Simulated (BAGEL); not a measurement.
# One shape, several levels: doublet [BF3]+

Wanted: a comparison of 3 runs (ROHF/6-31G*, ROHF/aug-cc-pVDZ, UHF/aug-cc-pVDZ) of doublet [BF3]+. 

The calculation is run with BAGEL 1.2.2.

**What is known from experiment.**

Boron trifluoride is a planar molecule of $D_{3h}$ symmetry. A compiled B–F distance, obtained from electron diffraction and infrared data, is $1.313$ Å [8].

Compiled vibrational fundamentals for the isotopologue $^{10}$BF$_3$ are $888\ \mathrm{cm^{-1}}$ for $\nu_1$ ($A_1'$), $718\ \mathrm{cm^{-1}}$ for $\nu_2$ ($A_2''$), $1505\ \mathrm{cm^{-1}}$ for $\nu_3$ ($E'$) and $482\ \mathrm{cm^{-1}}$ for $\nu_4$ ($E'$) [6]. In absolute terms the boron mass matters most for $\nu_3$, which lies some $50\ \mathrm{cm^{-1}}$ lower in the more abundant $^{11}$BF$_3$, whereas $\nu_1$ leaves the boron atom at rest and is almost unaffected. Compared with a static calculation, vibrational averaging lengthens the bond by a few thousandths of an ångström, and anharmonicity places the fundamentals about 1–2 % below the harmonic wavenumbers.

The compiled enthalpy of formation of the gas from the elements is $-271.082\ \mathrm{kcal\,mol^{-1}}$ at 0 K [1] and $-1135.95 \pm 0.8\ \mathrm{kJ\,mol^{-1}}$ at 298.15 K [2]. The standard molar entropy of the gas at 298.15 K is given as $254.12\ \mathrm{J\,mol^{-1}\,K^{-1}}$ [5].

Compiled ionisation energies from ultraviolet photoelectron spectroscopy cover four bands. The first, assigned to $1a_2'$, has an adiabatic energy of $15.57 \pm 0.02$ eV and a vertical energy of $15.95 \pm 0.02$ eV [4]. In the same order, the values are $16.30 \pm 0.01$ and $16.67 \pm 0.01$ eV for $1e''$, $16.92 \pm 0.01$ and $17.14 \pm 0.01$ eV for $3e'$, and $18.98 \pm 0.01$ and $19.13 \pm 0.02$ eV for $1a_2''$ [4]. The assignment of the first three bands is disputed: another study gives them to $3e'$, $1a_2'$ and $1e''$, in that order [4]. The gap between adiabatic and vertical energies narrows from $0.38$ eV in the first band to $0.15$ eV in the last.

Vacuum-ultraviolet absorption was measured with synchrotron radiation on gas enriched in $^{10}$B, at pressures up to 101 kPa; the uncertainty of $\pm 0.25$ nm on each peak reflects the spectrometer resolution [3]. The absorption in this range is very weak. Peaks occur at $137.88$, $139.41$ and $140.76$ nm in one band, and at $154.56$, $157.37$ and $159.95$ nm in a second [3]. A third band has peaks at $193.97$, $195.59$, $197.04$, $198.62$, $200.16$, $201.70$ and $203.37$ nm, tentatively read as a vibrational series of a transition that changes the molecular symmetry [3]. Neighbouring peaks in this band are about $0.05$ eV apart; if the reading is right, they mark vibronic levels, and no single one gives the vertical excitation energy. At shorter wavelengths, earlier work quoted in the same paper found its longest-wavelength distinctive feature at 95 nm, with a peak cross section of 45 Mb [3].

The compiled average dipole polarizability of the ground state is $3.31 \times 10^{-24}\ \mathrm{cm^3}$ [7]. This is well above the usual electronic polarizability, about $2.4 \times 10^{-24}\ \mathrm{cm^3}$, and is unsuited to comparison with a purely electronic result.

Compiled nuclear magnetic resonance data give a $^{19}$F shift of $-131$ ppm relative to CFCl$_3$, a $^{11}$B shift of $10$ ppm relative to Et$_2$O·BF$_3$, and a one-bond $^{11}$B–$^{19}$F coupling of $15$ Hz [9].

Sources

[1] a printed reference work, on thermochemical data of barium, beryllium, bismuth, boron compounds
[2] a printed reference work, on standard thermochemical values of elements and compounds
[3] "High-resolution, vacuum-ultraviolet absorption spectrum of boron trifluoride" (2014, arXiv:1410.4737)
[4] a printed reference work, on ultraviolet photoelectron ionization energies of small molecules
[5] a printed reference work, on thermodynamic functions of common elements and compounds
[6] a printed reference work, on vibrational frequencies of planar XY3 molecules and ions
[7] a printed reference work, on average electric dipole polarizabilities of molecules
[8] a printed reference work, on gas-phase structures of small inorganic molecules
[9] a printed reference work, on NMR chemical shifts and coupling constants of heteronuclei

This is context; the session makes no direct comparison.

## 1. The molecule

The species is [BF3]+ (4 atoms), meant as a doublet with charge +1. SMILES of the parent species: `FB(F)F`. The shape is that of a PBE0-D4/def2-TZVP optimisation. That shape belongs to the parent species and isn't relaxed for this state.

Bond lengths: F1–B2 1.311 Å, B2–F3 1.311 Å, B2–F4 1.311 Å. Angles: F1–B2–F3 120.0°, F1–B2–F4 120.0°, F3–B2–F4 120.0°.

## 2. The energy at ROHF/6-31G(d) (density fitting with cc-pvqz-jkfit, spherical functions) (run 1)

The input, hf.json:

```json
{ "bagel": [

{
  "title": "molecule",
  "basis": "6-31gs.json",
  "df_basis": "cc-pvqz-jkfit",
  "angstrom": true,
  "geometry": [
    { "atom": "F", "xyz": [    0.543870,    0.210740,    1.174280 ] },
    { "atom": "B", "xyz": [    0.000020,    0.000000,    0.000010 ] },
    { "atom": "F", "xyz": [   -0.265170,   -1.223510,   -0.389620 ] },
    { "atom": "F", "xyz": [   -0.278730,    1.012770,   -0.784660 ] }
  ]
},
{
  "title": "rohf",
  "charge": 1,
  "nopen": 1
},
{
  "title": "print",
  "file": "orbitals.molden",
  "orbitals": true
}

]}
```

The basis set 6-31G* is read from a file made from the Basis Set Exchange's data (not shown).

Started as:

```bash
BAGEL_NUM_THREADS=1 BAGEL hf.json > hf.out
```

The log of the run:

```text
* using 1 threads per process

  ===============================================================
  ===============================================================

  *** Geometry ***

  { "atom" : "F", "xyz" : [      1.027765,      0.398241,      2.219068 ] },
  { "atom" : "B", "xyz" : [      0.000038,      0.000000,      0.000019 ] },
  { "atom" : "F", "xyz" : [     -0.501099,     -2.312099,     -0.736275 ] },
  { "atom" : "F", "xyz" : [     -0.526723,      1.913858,     -1.482793 ] },

  Number of auxiliary basis functions:      424

  Since a DF basis is specified, we compute 2- and 3-index integrals:
    o Being stored without compression. Storage requirement is 0.011 GB

  Number of basis functions:       56
  Number of electrons      :       32

    * METHOD: MOLECULE                             0.13

  *** Open-shell HF ***

  === Nuclear Repulsion ===
   111.1091462708

      * DIIS with orbital gradients will be used.

  === ROHF iteration (6-31gs.json) ===
      0       -322.46553796          0.04841169           0.05
      1       -322.55294459          0.02364400           0.05
      2       -322.56785264          0.01223974           0.05
[... 16 lines of this table left out ...]
     19       -322.57534345          0.00000001           0.05
    * SCF iteration converged.

    * S^2 (ROHF) is 0.7500

    * Permanent dipole moment:
           (   -0.000114,    -0.000009,    -0.000121) a.u.

    * METHOD: ROHF                                 1.04

    * METHOD: PRINT                                0.01

  ===============================================================
```

Wall time 1.3 s (1 thread of Arm Neoverse V1, shared host); peak memory 0.083 GiB.

## 3. A single-point energy at ROHF/aug-cc-pVDZ (density fitting with cc-pvqz-jkfit) (run 2)

The input, input.json:

```json
{ "bagel": [

{
  "title": "molecule",
  "basis": "aug-cc-pvdz.json",
  "df_basis": "cc-pvqz-jkfit",
  "angstrom": true,
  "geometry": [
    { "atom": "F", "xyz": [    0.543870,    0.210740,    1.174280 ] },
    { "atom": "B", "xyz": [    0.000020,    0.000000,    0.000010 ] },
    { "atom": "F", "xyz": [   -0.265170,   -1.223510,   -0.389620 ] },
    { "atom": "F", "xyz": [   -0.278730,    1.012770,   -0.784660 ] }
  ]
},
{ "title": "rohf", "charge": 1, "nopen": 1 },
{ "title": "print", "file": "orbitals.molden", "orbitals": true }

]}
```

The basis set aug-cc-pVDZ is read from a file made from the Basis Set Exchange's data (not shown).

Started as:

```bash
BAGEL_NUM_THREADS=1 BAGEL input.json > input.out
```

The log of the run:

```text
* using 1 threads per process

  ===============================================================
  ===============================================================

  *** Geometry ***

  { "atom" : "F", "xyz" : [      1.027765,      0.398241,      2.219068 ] },
  { "atom" : "B", "xyz" : [      0.000038,      0.000000,      0.000019 ] },
  { "atom" : "F", "xyz" : [     -0.501099,     -2.312099,     -0.736275 ] },
  { "atom" : "F", "xyz" : [     -0.526723,      1.913858,     -1.482793 ] },

  Number of auxiliary basis functions:      424

  Since a DF basis is specified, we compute 2- and 3-index integrals:
    o Being stored without compression. Storage requirement is 0.029 GB

  Number of basis functions:       92
  Number of electrons      :       32

    * METHOD: MOLECULE                             0.17

  *** Open-shell HF ***

  === Nuclear Repulsion ===
   111.1091462708

      * DIIS with orbital gradients will be used.

  === ROHF iteration (aug-cc-pvdz.json) ===
      0       -322.41522223          0.02948908           0.09
      1       -322.55244649          0.01950019           0.09
      2       -322.58335284          0.00969696           0.10
[... 13 lines of this table left out ...]
     16       -322.59860843          0.00000001           0.09
    * SCF iteration converged.

    * S^2 (ROHF) is 0.7500

    * Permanent dipole moment:
           (   -0.000108,    -0.000007,    -0.000113) a.u.

    * METHOD: ROHF                                 1.71

    * METHOD: PRINT                                0.02

  ===============================================================
```

Wall time 2 s (1 thread of Arm Neoverse V1, shared host); peak memory 0.098 GiB.

## 4. A single-point energy at UHF/aug-cc-pVDZ (density fitting with cc-pvqz-jkfit) (run 3)

The input, input.json:

```json
{ "bagel": [

{
  "title": "molecule",
  "basis": "aug-cc-pvdz.json",
  "df_basis": "cc-pvqz-jkfit",
  "angstrom": true,
  "geometry": [
    { "atom": "F", "xyz": [       0.543870,       0.210740,       1.174280 ] },
    { "atom": "B", "xyz": [       0.000020,       0.000000,       0.000010 ] },
    { "atom": "F", "xyz": [      -0.265170,      -1.223510,      -0.389620 ] },
    { "atom": "F", "xyz": [      -0.278730,       1.012770,      -0.784660 ] }
  ]
},

{
  "title": "uhf",
  "charge": 1,
  "nopen": 1
},

{
  "title": "print",
  "file": "orbitals.molden",
  "orbitals": true
}

]}
```

The basis set aug-cc-pVDZ is read from a file made from the Basis Set Exchange's data (not shown).

Started as:

```bash
BAGEL_NUM_THREADS=1 BAGEL input.json > input.out
```

The log of the run:

```text
* using 1 threads per process

  ===============================================================
  ===============================================================

  *** Geometry ***

  { "atom" : "F", "xyz" : [      1.027765,      0.398241,      2.219068 ] },
  { "atom" : "B", "xyz" : [      0.000038,      0.000000,      0.000019 ] },
  { "atom" : "F", "xyz" : [     -0.501099,     -2.312099,     -0.736275 ] },
  { "atom" : "F", "xyz" : [     -0.526723,      1.913858,     -1.482793 ] },

  Number of auxiliary basis functions:      424

  Since a DF basis is specified, we compute 2- and 3-index integrals:
    o Being stored without compression. Storage requirement is 0.029 GB

  Number of basis functions:       92
  Number of electrons      :       32

    * METHOD: MOLECULE                             0.17

  *** Open-shell HF ***

  === Nuclear Repulsion ===
   111.1091462708

      * DIIS with orbital gradients will be used.

  === UHF iteration (aug-cc-pvdz.json) ===
      0       -322.41522223          0.02948908           0.09
      1       -322.56275426          0.01957753           0.09
      2       -322.59955287          0.00974567           0.09
[... 14 lines of this table left out ...]
     17       -322.61478668          0.00000001           0.09
    * SCF iteration converged.

    * S^2 (UHF) is 0.7921

    * Permanent dipole moment:
           (   -0.000106,    -0.000007,    -0.000109) a.u.

    * METHOD: UHF                                  1.75

    * METHOD: PRINT                                0.02

  ===============================================================
```

Run time: 2.1 s. Hardware: 1 thread of Arm Neoverse V1, shared host; peak memory 0.098 GiB.

## 5. Overview of the runs

```tsv
run	level	energy (Eh)	⟨S²⟩	wall time
1	ROHF/6-31G* (density fitting with cc-pvqz-jkfit, spherical functions)	-322.575343	0.750	1.3 s
2	ROHF/aug-cc-pVDZ (density fitting with cc-pvqz-jkfit)	-322.598608	0.750	2 s
3	UHF/aug-cc-pVDZ (density fitting with cc-pvqz-jkfit)	-322.614787	0.792	2.1 s
```

## 6. Results

| quantity | value |
| --- | --- |
| run 3: total energy | -322.61479 Eh |
| run 3: ⟨S²⟩ | 0.792 |

What this shows: Over the runs the total energy spans 1.073 eV. All runs together took 5.4 s, the longest 2.1 s.
